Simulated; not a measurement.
# SiC: B on a Si site, part 3 of 4

Aim: make a B on a Si site in a supercell of 64 atoms of SiC, relax it, in the charges 0, -1, and find its formation energy, moment and surroundings.

DFT PBE, scalar-relativistic, plane waves, PAW. The steps go on from the part before.

## Step 9: Charge state 0

The input, input.yaml:

```yaml
crystal:
  lattice:
    - [-6.1882403567, 5.3591733638, 0.0]
    - [6.1882403668, 5.3591733522, 0.0]
    - [0.0, 0.0, -10.1293391983]
  atoms:
    - { symbol: B, position: [0.9462178754, 0.2068440572, 0.0542045155], spin: 0.2 }
    - { symbol: Si, position: [0.3333333333, 0.3333333333, 0.0621558122] }
    - { symbol: Si, position: [0.7083333333, 0.4583333333, 0.0621558122] }
    - { symbol: Si, position: [0.0833333333, 0.5833333333, 0.0621558122] }
    - { symbol: Si, position: [0.4583333333, 0.7083333333, 0.0621558122] }
    - { symbol: Si, position: [0.8333333333, 0.8333333333, 0.0621558122] }
    - { symbol: Si, position: [0.2083333333, 0.9583333333, 0.0621558122] }
    - { symbol: Si, position: [0.5833333333, 0.0833333333, 0.0621558122] }
    - { symbol: Si, position: [0.1666666667, 0.1666666667, 0.5621558122] }
    - { symbol: Si, position: [0.5416666667, 0.2916666667, 0.5621558122] }
    - { symbol: Si, position: [0.9166666667, 0.4166666667, 0.5621558122] }
    - { symbol: Si, position: [0.2916666667, 0.5416666667, 0.5621558122] }
    - { symbol: Si, position: [0.6666666667, 0.6666666667, 0.5621558122] }
    - { symbol: Si, position: [0.0416666667, 0.7916666667, 0.5621558122] }
    - { symbol: Si, position: [0.4166666667, 0.9166666667, 0.5621558122] }
    - { symbol: Si, position: [0.7916666667, 0.0416666667, 0.5621558122] }
    - { symbol: Si, position: [1.0, 0.0, 0.3121004435] }
    - { symbol: Si, position: [0.375, 0.125, 0.3121004435] }
    - { symbol: Si, position: [0.75, 0.25, 0.3121004435] }
    - { symbol: Si, position: [0.125, 0.375, 0.3121004435] }
    - { symbol: Si, position: [0.5, 0.5, 0.3121004435] }
    - { symbol: Si, position: [0.875, 0.625, 0.3121004435] }
    - { symbol: Si, position: [0.25, 0.75, 0.3121004435] }
    - { symbol: Si, position: [0.625, 0.875, 0.3121004435] }
    - { symbol: Si, position: [0.125, 0.375, 0.8121004435] }
    - { symbol: Si, position: [0.5, 0.5, 0.8121004435] }
    - { symbol: Si, position: [0.875, 0.625, 0.8121004435] }
    - { symbol: Si, position: [0.25, 0.75, 0.8121004435] }
    - { symbol: Si, position: [0.625, 0.875, 0.8121004435] }
    - { symbol: Si, position: [0.0, 0.0, 0.8121004435] }
    - { symbol: Si, position: [0.375, 0.125, 0.8121004435] }
    - { symbol: Si, position: [0.75, 0.25, 0.8121004435] }
    - { symbol: C, position: [0.9410644865, 0.2189091004, 0.2473940083], spin: 0.2 }
    - { symbol: C, position: [0.3333333333, 0.3333333333, 0.2501925541] }
    - { symbol: C, position: [0.7083333333, 0.4583333333, 0.2501925541] }
    - { symbol: C, position: [0.0833333333, 0.5833333333, 0.2501925541] }
    - { symbol: C, position: [0.4583333333, 0.7083333333, 0.2501925541] }
    - { symbol: C, position: [0.8333333333, 0.8333333333, 0.2501925541] }
    - { symbol: C, position: [0.2083333333, 0.9583333333, 0.2501925541] }
    - { symbol: C, position: [0.5833333333, 0.0833333333, 0.2501925541] }
    - { symbol: C, position: [0.1666666667, 0.1666666667, 0.7501925541] }
    - { symbol: C, position: [0.5416666667, 0.2916666667, 0.7501925541] }
    - { symbol: C, position: [0.9166666667, 0.4166666667, 0.7501925541] }
    - { symbol: C, position: [0.2916666667, 0.5416666667, 0.7501925541] }
    - { symbol: C, position: [0.6666666667, 0.6666666667, 0.7501925541] }
    - { symbol: C, position: [0.0416666667, 0.7916666667, 0.7501925541] }
    - { symbol: C, position: [0.4166666667, 0.9166666667, 0.7501925541] }
    - { symbol: C, position: [0.7916666667, 0.0416666667, 0.7501925541] }
    - { symbol: C, position: [0.125, 0.375, 0.4995521902] }
    - { symbol: C, position: [0.5, 0.5, 0.4995521902] }
    - { symbol: C, position: [0.875, 0.625, 0.4995521902] }
    - { symbol: C, position: [0.25, 0.75, 0.4995521902] }
    - { symbol: C, position: [0.625, 0.875, 0.4995521902] }
    - { symbol: C, position: [0.0, 0.0, 0.4995521902] }
    - { symbol: C, position: [0.375, 0.125, 0.4995521902] }
    - { symbol: C, position: [0.75, 0.25, 0.4995521902] }
    - { symbol: C, position: [-0.0061075294, -0.0015215488, 0.9981161271], spin: 0.2 }
    - { symbol: C, position: [0.375, 0.125, 0.9995521902] }
    - { symbol: C, position: [0.7493021246, 0.2493518357, 1.0043322564], spin: 0.2 }
    - { symbol: C, position: [0.1374610063, 0.3709709975, 1.0086429392], spin: 0.2 }
    - { symbol: C, position: [0.5, 0.5, 0.9995521902] }
    - { symbol: C, position: [0.875, 0.625, 0.9995521902] }
    - { symbol: C, position: [0.25, 0.75, 0.9995521902] }
    - { symbol: C, position: [0.625, 0.875, 0.9995521902] }
  host:
    lattice:
      - [3.0941201809, -2.9e-09, 0.0]
      - [-1.5470600879, 2.6795866805, 0.0]
      - [0.0, 0.0, 10.1293391983]
    atoms:
      - { symbol: Si, position: [0.6666666667, 0.3333333333, 0.9378441878] }
      - { symbol: Si, position: [0.3333333333, 0.6666666667, 0.4378441878] }
      - { symbol: Si, position: [0.0, 0.0, 0.6878995565] }
      - { symbol: Si, position: [0.0, 0.0, 0.1878995565] }
      - { symbol: C, position: [0.6666666667, 0.3333333333, 0.7498074459] }
      - { symbol: C, position: [0.3333333333, 0.6666666667, 0.2498074459] }
      - { symbol: C, position: [0.0, 0.0, 0.5004478098] }
      - { symbol: C, position: [0.0, 0.0, 0.0004478098] }
basis:
  ecutwfc: 420
  xc_grid: 2
kpoints:
  mp_grid: { grid: [2, 2, 2], shift: [0.5, 0.5, 0.5] }
hamiltonian:
  xc: pbe
scf:
  occupations: { method: gaussian, width: 0.01 }
output:
  forces: true
  stress: false
  eigenvalues: true
  populations: true
  charged_corrections:
    defect_position: [0.95833333, 0.20833333, 0.06215581]
    epsilon: [[10.3445, 0.0, 0.0], [0.0, 10.3445, 0.0], [0.0, 0.0, 11.0257]]
  write_density: true
  write_potential: true
  elf: true
  volumetric_format: npy
magnetization:
  spin_polarized: true
relax:
  adjacent_minimum: "off"
  f_tol: 0.025
  max_steps: 45
```

On the command line:

```console
> dft run input.yaml --threads 8 --pin off --max-ram 20480MiB --backend cpu --events-out ev --progress --plain --runs-dir out
```

The log of the run, shortened:

```text
Warning: RAYON_NUM_THREADS=8 ignored (pool sized by the plan → 8); use --threads N
[...]
Pseudopotentials: kind: paw
Pseudopotential: B, paw, valence charge 3, recommended cutoff 420 eV (normal), B.paw
Pseudopotential: Si, paw, valence charge 4, recommended cutoff 420 eV (normal), Si.paw
Pseudopotential: C, paw, valence charge 4, recommended cutoff 420 eV (normal), C.paw
Functional definition: PBE
[...]
Crystal: 64 atoms, lattice volume = 671.856 Å³
[...]
spin=Collinear: Resta preconditioning applied to the charge; magnetization (m = ρ↑ − ρ↓) channel mixes plain (no charge-response kernel on spin).
[...]
SCF iter   4: F=—  HF=-27906.789976 eV  |F-HF|=—  |Δ(HF+E_count)|=   3.23e-4  Δρ=8.07e-5 (↑7.90e-5 ↓8.07e-5)  dr2=1.51e-4  dr2_m=2.30e-6  M=0.998 μB ∫|m|=1.079 μB  β_m=0.71  ethr=5.63e-7  ⟨swp⟩=2.0  Hψ=2021  notcnv=0  defer=464
```

## Step 10: The log goes on: B on a Si site (b), charge +0, atoms relaxed at the host's cell

The log, continued, shortened:

```text
SCF iter   5: F=-27906.789989 eV  HF=-27906.789989 eV  |F-HF|=8.62e-8  |Δ(HF+E_count)|=   1.27e-5  Δρ=2.26e-5 (↑2.08e-5 ↓2.26e-5)  dr2=1.06e-5  dr2_m=2.27e-7  M=0.998 μB ∫|m|=1.079 μB  ethr=3.92e-8  ⟨swp⟩=17.1  Hψ=14338  notcnv=0
[...]
relax step   3: F+E_penalty+E_count = -27906.78998865 eV  Δ(F+E_penalty+E_count) = -2.931e-1 eV  max|allowed force component| = 1.291e-1 eV/Å  Δτ_max = 0.0935 Å  (5 SCF iters, dr2 threshold 1.00e-4 eV, accepted)
[...]
  atom   2  Si     0.00045659     0.00210764     0.00409889
  atom   3  Si     0.00459904     0.00248408     0.00315959
  atom   4  Si    -0.00026989     0.00496305    -0.00169134
  atom   5  Si     0.00123171     0.00134632     0.00100711
  atom   6  Si    -0.00356517    -0.00218725    -0.00004279
  atom   7  Si    -0.00257801    -0.00240046    -0.00076077
  atom   8  Si     0.00167123    -0.00483895     0.00293177
[...]
--- Band table (eV; the first three rows and the last of 8) ---
[...]
```

## Step 11: The output, continued: B on a Si site (b), charge +0, atoms relaxed at the host's cell

The log, continued:

```text
[... 3 lines left out ...]
--- Relaxed structure (5 steps of the walk, 5 accepted, 0 SCFs on fresh bases) ---
  F+E_penalty+E_count = -27906.79464477 eV   max|allowed force component| = 6.669e-3 eV/Å
  atoms:
    - { symbol: B, position: [0.9580599527474694, 0.2084472709181931, 0.06393889591258826] }
    - { symbol: Si, position: [0.32779957812824595, 0.3310729997811989, 0.062262983839740306] }
    - { symbol: Si, position: [0.710638731899877, 0.4555686885336785, 0.062344691705468504] }
    - { symbol: Si, position: [0.08063824219760263, 0.5782105807194338, 0.062234190785051956] }
    - { symbol: Si, position: [0.4575916287721491, 0.7079881571108133, 0.062353334079182116] }
    - { symbol: Si, position: [0.8350770275304321, 0.8386710688304372, 0.06224484950769125] }
    - { symbol: Si, position: [0.20518555388431697, 0.9610586907407332, 0.062319082397913964] }
    - { symbol: Si, position: [0.5882620587474137, 0.08549506619239028, 0.06227359231066084] }
    - { symbol: Si, position: [0.16601263908623848, 0.16684163278339195, 0.5621150195997031] }
    - { symbol: Si, position: [0.5427281891460621, 0.29117668599157326, 0.5623641687721707] }
    - { symbol: Si, position: [0.91642590083971, 0.4164072866257833, 0.5621253738931294] }
    - { symbol: Si, position: [0.28988856673074614, 0.5403021035420823, 0.5624583462935253] }
    - { symbol: Si, position: [0.6659276973366482, 0.6665153598617746, 0.562429982918604] }
    - { symbol: Si, position: [0.040755432048987794, 0.7931367419636748, 0.5623479574992502] }
    - { symbol: Si, position: [0.41610339372932154, 0.916362492165855, 0.562433958518631] }
    - { symbol: Si, position: [0.7918013794396243, 0.0422308443710262, 0.5620346383791083] }
    - { symbol: Si, position: [0.9991995176917909, 0.003729703207956847, 0.308625462776172] }
    - { symbol: Si, position: [0.3751704138666202, 0.125143288600384, 0.3121962072387024] }
    - { symbol: Si, position: [0.7533277183740474, 0.2496278452903195, 0.30864325991905556] }
    - { symbol: Si, position: [0.12193273866725898, 0.3723622878581009, 0.3087031565331785] }
    - { symbol: Si, position: [0.4994485615477255, 0.4994494949140323, 0.31220375692391233] }
    - { symbol: Si, position: [0.8747059454646837, 0.6255837030214947, 0.3121971702790787] }
    - { symbol: Si, position: [0.24904114513691644, 0.7498910007394801, 0.3121858915891692] }
    - { symbol: Si, position: [0.6248869789477762, 0.875307717667675, 0.3122086967240098] }
    - { symbol: Si, position: [0.12230116393640145, 0.3727180556650283, 0.8163938848900617] }
    - { symbol: Si, position: [0.49918171238629877, 0.49914881273412526, 0.8126654882430471] }
    - { symbol: Si, position: [0.8746569228876955, 0.6255301493389286, 0.8124182505662302] }
    - { symbol: Si, position: [0.2487414331616563, 0.7496008113804955, 0.8126612927208359] }
    - { symbol: Si, position: [0.6248931739605245, 0.8753109204358582, 0.8122162110739574] }
    - { symbol: Si, position: [-0.0006390934267249612, 0.0031699456699837126, 0.8163393616827959] }
    - { symbol: Si, position: [0.3751162924629588, 0.12508169627313873, 0.8124368885544264] }
    - { symbol: Si, position: [0.7527572089602749, 0.24976886355446898, 0.8163773067562841] }
    - { symbol: C, position: [0.958169968813932, 0.20859808391699652, 0.23664224121799932] }
    - { symbol: C, position: [0.3329824681307015, 0.3329913564937426, 0.24991891874089814] }
    - { symbol: C, position: [0.7081077600385979, 0.45889825758485636, 0.24998650299022984] }
    - { symbol: C, position: [0.08256898347543462, 0.5834425127983659, 0.24991396461197063] }
    - { symbol: C, position: [0.45787924735813745, 0.708283497995146, 0.25016677556631417] }
    - { symbol: C, position: [0.8329197074939932, 0.833789393803975, 0.24984167372476593] }
    - { symbol: C, position: [0.20847297469526543, 0.9585464417109675, 0.24996666594461606] }
    - { symbol: C, position: [0.5833661665218712, 0.08332391641872505, 0.2498616060035151] }
    - { symbol: C, position: [0.16655364055341734, 0.16680164414027338, 0.7498856795367139] }
    - { symbol: C, position: [0.5432153684696962, 0.2910915434543935, 0.7509924176346745] }
    - { symbol: C, position: [0.9163799570680525, 0.41697379670024043, 0.749898832904935] }
    - { symbol: C, position: [0.28967414066049163, 0.5400953702029888, 0.7511662177094098] }
    - { symbol: C, position: [0.6657120293145143, 0.6664120037878244, 0.7501873782873469] }
    - { symbol: C, position: [0.04068846871479065, 0.7936237158864443, 0.7509792137312998] }
    - { symbol: C, position: [0.4160061668533276, 0.9161328723375712, 0.750194076850281] }
    - { symbol: C, position: [0.7915026739505334, 0.041900482071477285, 0.7498451916236153] }
    - { symbol: C, position: [0.12373087884627348, 0.37415927950600064, 0.49754328074965404] }
    - { symbol: C, position: [0.49928201734680516, 0.49957342030905205, 0.49977903004898694] }
    - { symbol: C, position: [0.8745774216526929, 0.6254686579768561, 0.4996621884445871] }
    - { symbol: C, position: [0.2491688183958018, 0.7497110603228299, 0.49976867656927576] }
    - { symbol: C, position: [0.6246407226173718, 0.8750511718855034, 0.49953140033342314] }
    - { symbol: C, position: [-0.00039709726946883777, 0.0013250068567960433, 0.4974641946581257] }
    - { symbol: C, position: [0.3750477707071037, 0.12499704243614498, 0.4996566929492567] }
    - { symbol: C, position: [0.7508993924727272, 0.2500241180675635, 0.49748613558198584] }
    - { symbol: C, position: [-0.002535773736962478, 0.014586112123765642, 1.003637419473862] }
    - { symbol: C, position: [0.3768281499281705, 0.12496920034764752, 0.9994126597397996] }
    - { symbol: C, position: [0.764193561215303, 0.2478547084334276, 1.0036713942860587] }
    - { symbol: C, position: [0.11343343024682787, 0.36384950894870377, 1.0036628238118406] }
    - { symbol: C, position: [0.4987169603462626, 0.4980393521764687, 0.9997819506899011] }
    - { symbol: C, position: [0.8745497984449904, 0.6272480936957824, 0.9993953188108176] }
    - { symbol: C, position: [0.24763249288531508, 0.7491250410308266, 0.9997880929011298] }
    - { symbol: C, position: [0.6246852242972862, 0.8750911454951358, 0.999258940589374] }
--- Löwdin populations: 64 sites ---
  site symbol       q [e]    m [muB]
     0      B      2.9402     0.0100
     1     Si      2.9639    -0.0018
     2     Si      2.9666    -0.0015
     3     Si      2.9640    -0.0018
     4     Si      2.9588    -0.0020
     5     Si      2.9616    -0.0008
     6     Si      2.9665    -0.0015
     7     Si      2.9616    -0.0008
     8     Si      2.9561    -0.0012
     9     Si      2.9578    -0.0010
    10     Si      2.9561    -0.0012
    11     Si      2.9582    -0.0008
    12     Si      2.9541    -0.0010
    13     Si      2.9579    -0.0010
    14     Si      2.9541    -0.0010
    15     Si      2.9563    -0.0013
    16     Si      2.9494     0.0004
    17     Si      2.9384    -0.0011
    18     Si      2.9495     0.0004
    19     Si      2.9491     0.0001
    20     Si      2.9397    -0.0008
    21     Si      2.9384    -0.0011
    22     Si      2.9397    -0.0008
    23     Si      2.9387    -0.0016
    24     Si      2.9519    -0.0037
    25     Si      2.9460    -0.0028
    26     Si      2.9426    -0.0029
    27     Si      2.9460    -0.0028
    28     Si      2.9400    -0.0027
    29     Si      2.9522    -0.0038
    30     Si      2.9426    -0.0029
    31     Si      2.9522    -0.0038
    32      C      4.7931     0.0509
    33      C      4.9700     0.0307
    34      C      4.9681     0.0336
    35      C      4.9699     0.0307
    36      C      4.9703     0.0279
    37      C      4.9693     0.0320
    38      C      4.9680     0.0336
    39      C      4.9693     0.0320
    40      C      4.9702     0.0247
    41      C      4.9676     0.0249
    42      C      4.9702     0.0247
    43      C      4.9672     0.0258
    44      C      4.9740     0.0210
    45      C      4.9676     0.0250
    46      C      4.9740     0.0210
    47      C      4.9699     0.0245
    48      C      4.9611     0.0181
    49      C      4.9633     0.0158
    50      C      4.9646     0.0154
    51      C      4.9633     0.0158
    52      C      4.9659     0.0142
    53      C      4.9606     0.0184
    54      C      4.9646     0.0154
    55      C      4.9606     0.0184
    56      C      4.7803     0.0665
    57      C      4.9511     0.0439
    58      C      4.7803     0.0664
    59      C      4.7827     0.0666
    60      C      4.9483     0.0432
    61      C      4.9511     0.0439
    62      C      4.9483     0.0432
    63      C      4.9555     0.0396
  spilling = 0.009448 (of n_electrons = 255.000000)
```

It took 2.8 min on 8 threads of Intel Xeon Platinum 8259CL at 2.50GHz (Skylake/Cascade Lake), shared host; peak memory 4.5 GiB.

The steps of the relaxation:

| step | energy from step 1 (eV/cell) | largest force component (eV/Å) |
| --- | --- | --- |
| 1 | 0.0000 | 4.0891 |
| 2 | -1.0644 | 1.8201 |
| 3 | -1.3575 | 0.1291 |
| 4 | -1.3616 | 0.0519 |
| 5 | -1.3621 | 0.0067 |

Step 1 is the start.

The largest move, 0.20 Å, is shared by several atoms, C33 among them.

The cell's moment is 1.00 μB; within the atoms' spheres the largest parts sit on no single atom.

For the maps the cell is shifted so that the defect's site lies at its middle.

Density in a lattice plane of the grid's cell (edges 8.19 and 8.19 Å, at 0.494 of the third edge), which holds B and Si.

Values in e/Å³, 12 rows by 12 columns:
```
0.52 0.38 0.13 0.16 0.57 0.97 0.67 0.26 0.35 0.39 0.22 0.28
0.77 0.70 0.38 0.32 0.63 0.50 0.41 0.18 0.29 0.18 0.09 0.25
0.84 0.71 0.47 0.07 0.31 0.15 0.15 0.49 0.66 0.30 0.21 0.44
0.38 0.22 0.28 0.50 0.43 0.13 0.16 0.64 1.03 0.66 0.24 0.35
0.18 0.08 0.22 0.73 0.82 0.42 0.49 0.71 0.56 0.44 0.18 0.32
0.33 0.21 0.41 0.84 0.79 0.69 0.34 0.43 0.14 0.15 0.45 0.68
0.68 0.29 0.28 0.42 0.21 0.31 0.69 0.39 0.13 0.17 0.56 0.97
0.39 0.22 0.31 0.20 0.08 0.25 0.86 0.81 0.44 0.31 0.63 0.50
0.13 0.43 0.69 0.34 0.22 0.48 0.82 0.66 0.43 0.08 0.31 0.14
0.16 0.57 0.97 0.68 0.26 0.28 0.36 0.20 0.28 0.53 0.37 0.13
0.31 0.64 0.51 0.39 0.23 0.34 0.19 0.08 0.25 0.77 0.71 0.40
0.06 0.30 0.14 0.13 0.43 0.69 0.33 0.20 0.43 0.84 0.71 0.45
```
Columns run along the first of these edges and rows up along the second, over one cell in 12 and 12 even steps from the bottom left corner. Atoms in the plane (fractional): B at (0.49, 0.50), Si at (0.86, 0.62), Si at (0.25, 0.75), Si at (0.62, 0.87), Si at (0.99, 0.00), Si at (0.37, 0.13), Si at (0.74, 0.25), Si at (0.12, 0.38).

ELF in the same plane.

Values, 12 rows by 12 columns:
```
0.73 0.69 0.18 0.28 0.74 0.68 0.85 0.25 0.44 0.70 0.42 0.35
0.79 0.75 0.68 0.34 0.86 0.71 0.69 0.16 0.32 0.28 0.07 0.48
0.79 0.80 0.67 0.38 0.32 0.21 0.20 0.80 0.85 0.56 0.31 0.75
0.68 0.44 0.35 0.71 0.75 0.17 0.23 0.74 0.69 0.87 0.24 0.44
0.26 0.06 0.43 0.80 0.74 0.67 0.47 0.86 0.72 0.76 0.16 0.34
0.61 0.33 0.73 0.82 0.76 0.74 0.01 0.45 0.18 0.20 0.75 0.84
0.86 0.33 0.36 0.75 0.38 0.38 0.80 0.65 0.19 0.28 0.74 0.68
0.69 0.18 0.35 0.30 0.05 0.46 0.75 0.76 0.74 0.32 0.86 0.72
0.16 0.73 0.84 0.61 0.32 0.80 0.82 0.80 0.61 0.35 0.34 0.21
0.28 0.74 0.67 0.86 0.28 0.35 0.67 0.38 0.37 0.76 0.67 0.18
0.32 0.86 0.71 0.68 0.18 0.42 0.31 0.06 0.50 0.78 0.75 0.69
0.45 0.31 0.21 0.17 0.74 0.85 0.60 0.29 0.74 0.79 0.81 0.63
```
Columns run along the first of these edges and rows up along the second, over one cell in 12 and 12 even steps from the bottom left corner. Atoms in the plane (fractional): B at (0.49, 0.50), Si at (0.86, 0.62), Si at (0.25, 0.75), Si at (0.62, 0.87), Si at (0.99, 0.00), Si at (0.37, 0.13), Si at (0.74, 0.25), Si at (0.12, 0.38).

Both are smooth fields of the valence electrons: close to the nuclei they are not physical.

Spin density (up less down) in a lattice plane of the grid's cell (edges 8.19 and 8.19 Å, at 0.494 of the third edge), which holds B and Si.

Ten even steps from '0' (0.00 e/Å³) to '9' (0.01 e/Å³):
```
110000012212210023321100
221100012212320011100001
222210024432100000000002
202320022211001231100012
323320000000002443210023
321100121000013323320023
110001443100137514431011
000012444421269853310000
000023305764477421000121
100035536774132100001222
320035533223652000012212
321012210003774100013212
210000000014764320024322
000221000024303431012211
001332100135534420000000
012212210135432100110000
012212321011110001232100
023322110000000002332110
022210000221000012202220
000000001332100024322210
```
Columns run along the first of these edges and rows up along the second, over one cell in 24 and 20 even steps from the bottom left corner. Atoms in the plane (fractional): B at (0.49, 0.50), Si at (0.86, 0.62), Si at (0.25, 0.75), Si at (0.62, 0.87), Si at (0.99, 0.00), Si at (0.37, 0.13), Si at (0.74, 0.25), Si at (0.12, 0.38).

The highest ELF values outside the cores: 0.93 on the C–Si line, 0.9 Å from C; 0.93 on the C–B line, 0.8 Å from C.

[end of part 3 of 4]
